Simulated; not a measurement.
**HNO2 (nitrous acid) at 6 levels**

Wanted: a comparison of 6 runs (HF/STO-3G, HSE06/STO-3G, SVWN5/STO-3G, wB97X/STO-3G, RPA@PBE/STO-3G, MP2/STO-3G) of HNO2 (nitrous acid). 

The results are computed with an electronic-structure code.

61 further runs of the same task are left out: 1 that didn't finish, 60 set aside as unsound or not needed.

**Experimental background.**

Nitrous acid has planar trans and cis conformers, which need separate calculations. For the ideal gas at 0 K, a reference work gives formation enthalpies from the elements of $-17.37 \pm 0.32$ kcal/mol (trans) and $-16.85 \pm 0.32$ kcal/mol (cis) [1]. Another compilation gives $-78.66$ and $-76.57$ kJ/mol, respectively, for the gas [2]; these fit room temperature rather than 0 K, since the thermal shift makes the formation enthalpy more negative by roughly 6 kJ/mol. Both place trans lower, by $0.52$ kcal/mol [1] and $2.09$ kJ/mol [2]. Zero-point energy makes the 0 K formation enthalpies less negative than static reaction energies, by roughly 5 kcal/mol. The total dipole moment of the gas-phase cis conformer is compiled as $1.423$ D [4].

Infrared spectra were taken at 11 K in solid argon, on material sublimed from electron-irradiated ice and redeposited with the argon; both conformers were identified by comparison with literature band positions [3]. The trans lines include the O–H stretch at $3568.4$ cm$^{-1}$, the N=O stretch at $1688.1$ cm$^{-1}$ and, as the lower member of a close pair, the N–O–H bend at $1263.8$ cm$^{-1}$ [3]. For cis, the N=O stretch lies at $1632.8$ cm$^{-1}$ and the N–O stretch at $850.2$ cm$^{-1}$ [3]. These are anharmonic fundamentals of a molecule held in a matrix. A harmonic calculation should place the O–H stretch higher, by roughly 200 cm$^{-1}$, mostly through anharmonicity, with a smaller contribution from the lowering of this mode by argon.

Sources

[1] a printed reference work, on enthalpies of formation of small gas molecules
[2] a printed reference work, on thermochemical data and chemical exergy of inorganic compounds
[3] "VIZSLA -- Versatile Ice Zigzag Sublimation Setup for Laboratory Astrochemistry" (2021, arXiv:2107.00445)
[4] a printed reference work, on electric dipole moments of small molecules

The runs below aren't set against these values.

## 1. The molecule

The species is HNO2 (4 atoms), meant as a singlet with charge 0. As SMILES, `O=NO`. The O3–N2 distance was set to 2.096 Å, away from the relaxed value. At this shape a bond of the SMILES string is far longer than usual.

Bond lengths: O1–N2 1.162 Å, O3–H4 0.967 Å. A long bond or contact: N2–O3 2.096 Å.

## 2. The energy at HF/STO-3G (run 1)

File in.yaml:

```yaml
crystal:
  periodic: [false, false, false]
  atoms:
    - symbol: O
      position_ang: [0.755042, -0.379791, 1.872260]
    - symbol: N
      position_ang: [0.661542, -0.846421, 0.812370]
    - symbol: O
      position_ang: [-0.362650, 0.434660, -0.492650]
    - symbol: H
      position_ang: [-0.371140, -0.062490, -1.321980]
basis:
  gaussian: {orbitals: STO-3G}
hamiltonian: {xc: hf}
accuracy: high
```

Launch:

```bash
dft run in.yaml --threads 1 --pin off --max-ram 3480MiB --events-out events.jsonl --progress --plain --runs-dir runs
```

Log:

```text
Warning: RAYON_NUM_THREADS=1 ignored (pool sized by the plan → 1); use --threads N
Functional definition: HF
  name "HF"
  exchange = exact_x
  correlation = 0
270 factors; integrals over basis functions are off by at most 3.9e-8 eV
mean field evaluation 1: about -5482.3537 eV, gradient 3.1e1 eV
mean field evaluation 2: about -5482.4297 eV, gradient 3.1e1 eV
mean field evaluation 4: about -5487.7519 eV, gradient 1.8e1 eV
mean field evaluation 8: about -5490.1336 eV, gradient 7.9e-1 eV
mean field evaluation 16: about -5490.1214 eV, gradient 1.1e-8 eV
mean field -5490.12135363 eV, -201.7582384081 hartree, gradient 1.2e-8 eV, S^2 0.000000; 0 other end points of the search recorded, 0 dependent functions left out
reference -5490.12135363 eV, -201.7582384081 hartree; 12, 12 occupied and 4, 4 virtual orbitals, 270 factors
Total energy: -5490.12135363 eV, -201.7582384081 hartree
```

Run time: 0.08 s. Hardware: 1 thread of Intel Xeon 6975P-C (Granite Rapids), shared host.

## 3. The energy at HSE06/STO-3G (run 2)

File molecule.yaml:

```yaml
crystal:
  periodic: [false, false, false]
  atoms:
    - {symbol: O, position_ang: [0.755042, -0.379791, 1.872260]}
    - {symbol: N, position_ang: [0.661542, -0.846421, 0.812370]}
    - {symbol: O, position_ang: [-0.362650, 0.434660, -0.492650]}
    - {symbol: H, position_ang: [-0.371140, -0.062490, -1.321980]}
basis:
  gaussian: {orbitals: STO-3G}
hamiltonian: {xc: hse06}
accuracy: high
```

Launch:

```bash
dft run molecule.yaml --threads 1 --pin off --max-ram 3480MiB --events-out events.jsonl --progress --plain --runs-dir runs
```

Log:

```text
Warning: RAYON_NUM_THREADS=1 ignored (pool sized by the plan → 1); use --threads N
Functional definition: HSE06
  name "HSE06"
  parameter a = 0.25
  parameter omega = 0.11/bohr
  exchange = pbe_x - a*pbe_x_sr(omega) + a*exact_x_sr(omega)
  correlation = pbe_c
270 factors; integrals over basis functions are off by at most 3.9e-8 eV
47 factors; integrals over basis functions are off by at most 3.3e-10 eV
mean field evaluation 1: about -5504.2388 eV, gradient 3.4e1 eV
mean field evaluation 2: about -5385.9602 eV, gradient 9.2e1 eV
mean field evaluation 4: about -5506.1057 eV, gradient 3.1e1 eV
mean field evaluation 8: about -5508.5794 eV, gradient 2.7e1 eV
mean field evaluation 16: about -5513.0764 eV, gradient 2.1e-6 eV
mean field -5513.07638664 eV, -202.6018203117 hartree, gradient 2.1e-8 eV, S^2 0.000000; 0 other end points of the search recorded, 0 dependent functions left out
reference -5513.07638790 eV, -202.6018203581 hartree; 12, 12 occupied and 4, 4 virtual orbitals, 270 factors
Total energy: -5513.07638790 eV, -202.6018203581 hartree
```

Wall time 0.56 s (1 thread of Intel Xeon 6975P-C (Granite Rapids), shared host).

Run 3 isn't shown in full; the table further down has it.

## 4. The energy at wB97X/STO-3G (run 4)

File run.yaml:

```yaml
crystal:
  periodic: [false, false, false]
  atoms:
    - {symbol: O, position_ang: [0.755042, -0.379791, 1.872260]}
    - {symbol: N, position_ang: [0.661542, -0.846421, 0.812370]}
    - {symbol: O, position_ang: [-0.362650, 0.434660, -0.492650]}
    - {symbol: H, position_ang: [-0.371140, -0.062490, -1.321980]}
basis:
  gaussian:
    orbitals: STO-3G
hamiltonian:
  xc: {name: wB97X}
accuracy: high
```

Launch:

```bash
dft run run.yaml --threads 1 --pin off --max-ram 3480MiB --events-out events.jsonl --progress --plain --runs-dir runs
```

Log, shortened:

```text
Warning: RAYON_NUM_THREADS=1 ignored (pool sized by the plan → 1); use --threads N
Functional definition: wB97X
  name "wB97X"
[...]
      + exact_x_lr(omega)
[...]
      + integral(e_c_pw_opposite_spin*poly(b97_u_opposite, 1, cos1, cos2, cos3, cos4))
270 factors; integrals over basis functions are off by at most 3.9e-8 eV
127 factors; integrals over basis functions are off by at most 8.2e-10 eV
[...]
mean field -5517.40914533 eV, -202.7610462567 hartree, gradient 1.2e-8 eV, S^2 0.000000; 0 other end points of the search recorded, 0 dependent functions left out
reference -5517.40914432 eV, -202.7610462194 hartree; 12, 12 occupied and 4, 4 virtual orbitals, 270 factors
Total energy: -5517.40914432 eV, -202.7610462194 hartree
```

It took 1.9 s on 1 thread of Intel Xeon 6975P-C (Granite Rapids), shared host; peak memory 0.2 GiB.

Run 5 isn't shown in full; the table further down has it.

## 5. The energy at MP2/STO-3G (run 6)

File input.yaml:

```yaml
crystal:
  periodic: [false, false, false]
  atoms:
    - {symbol: O, position_ang: [0.755042, -0.379791, 1.872260]}
    - {symbol: "N", position_ang: [0.661542, -0.846421, 0.812370]}
    - {symbol: O, position_ang: [-0.362650, 0.434660, -0.492650]}
    - {symbol: H, position_ang: [-0.371140, -0.062490, -1.321980]}
basis:
  gaussian: {orbitals: STO-3G}
accuracy: high
correlation: {method: mp2, frozen_orbitals: {H: 0, "N": 1, O: 1}}
```

Launch:

```bash
dft run input.yaml --threads 1 --pin off --max-ram 3480MiB --events-out events.jsonl --progress --plain --runs-dir runs
```

Log, shortened:

```text
Warning: RAYON_NUM_THREADS=1 ignored (pool sized by the plan → 1); use --threads N
[... 2 set-up lines as earlier in the session ...]
[...]
270 factors; integrals over basis functions are off by at most 3.9e-8 eV
[...]
mean field -5490.12135363 eV, -201.7582384081 hartree, gradient 1.2e-8 eV, S^2 0.000000; 1 other end points of the search recorded, 0 dependent functions left out; unrestricted orbitals would lower it
[...]
unrestricted determinant -5493.80511662 eV, -201.8936142008 hartree, S^2 1.2044
3 core orbitals not correlated: weight in the atoms' cores, before any rotation towards them, 1.000 or more for the frozen orbitals, at most 0.000 for the correlated occupied ones
reference -5490.12135363 eV, -201.7582384081 hartree; 9, 9 occupied and 4, 4 virtual orbitals, 270 factors
second order -6.61225864 eV of doubles, -0.00000000 eV of singles
Total energy: -5496.73361227 eV, -202.0012344311 hartree
```

It took 0.12 s on 1 thread of Intel Xeon 6975P-C (Granite Rapids), shared host.

## 6. All runs side by side

| run | level | frozen core orbitals | energy (Eh) | wall time |
| --- | --- | --- | --- | --- |
| 1 | HF/STO-3G | – | -201.758238 | 0.08 s |
| 2 | HSE06/STO-3G | – | -202.601820 | 0.56 s |
| 3 | SVWN5/STO-3G | – | -201.290354 | 0.32 s |
| 4 | wB97X/STO-3G | – | -202.761046 | 1.9 s |
| 5 | RPA@PBE/STO-3G | 3 | -202.148672 | 1.2 s |
| 6 | MP2/STO-3G | 3 | -202.001234 | 0.12 s |

## 7. Summary of results

| quantity | value |
| --- | --- |
| run 6: total energy | -202.00123 Eh |
| run 6: correlation energy (3 core orbitals frozen) | -243.0 mEh |

Totals of different functionals can't be ranked against each other. In runs 5, 6 the log says that unrestricted orbitals would lower the reference, so the values rest on an unstable closed-shell determinant (other closed-shell runs at this shape may share the fault). In runs 1, 2, 3, 4, 5, 6 the basis is minimal, so the values are rough. All runs together took 4.1 s, the longest 1.9 s.
